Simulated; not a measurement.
# LiF: the cost of one run

Method: DFT PBE, scalar-relativistic, plane waves, PAW.

2 further runs of the same task are left out: 1 that didn't finish, 1 set aside as unsound or not needed.

## Step 1: The structure to begin with

K (site symmetry m-3m) has 6 F at 2.71 Å as nearest neighbours. F (site symmetry m-3m) is surrounded by 6 K at 2.71 Å.

Structure file:

```
CELL_PARAMETERS angstrom
0.00000 2.71033 2.71033
2.71033 0.00000 2.71033
2.71033 2.71033 0.00000
ATOMIC_POSITIONS crystal
K 0.00000 0.00000 0.00000
F 0.50000 0.50000 0.50000
```

It goes back to an entry of the Materials Project.

This cell was relaxed beforehand with the same method: volume 19.91 Å³/atom, gap on the mesh 5.96 eV.

(A quick probe on a coarse mesh, which set the mesh and smearing, is not shown.)

## Step 3: Coarse relaxation (LiF, the other end member)

Contents of input.yaml:

```yaml
crystal:
  lattice:
    - [0.0, 2.1716381897, 2.1716381897]
    - [2.1716381897, 0.0, 2.1716381897]
    - [2.1716381897, 2.1716381897, 0.0]
  atoms:
    - { symbol: Li, position: [0.0, 0.0, 0.0] }
    - { symbol: F, position: [0.5, 0.5, 0.5] }
basis:
  ecutwfc: 420
kpoints:
  mp_grid: { grid: [8, 8, 8] }
hamiltonian:
  xc: pbe
scf:
  occupations: { method: gaussian, width: 0.1 }
output:
  forces: true
  stress: true
  eigenvalues: true
relax:
  adjacent_minimum: "off"
  f_tol: 0.05
  max_steps: 60
  cell: { stress_tol: 0.5 }
```

On the command line:

```bash
dft run input.yaml --threads 1 --pin off --max-ram 2560MiB --backend cpu --events-out ev --progress --plain --runs-dir out
```

**Question.** How long does this run take on 1 thread of AMD EPYC 7R43 (Zen 3), shared host, and how much memory does it need?

About 4.9 s, with a peak of 0.3 GiB.
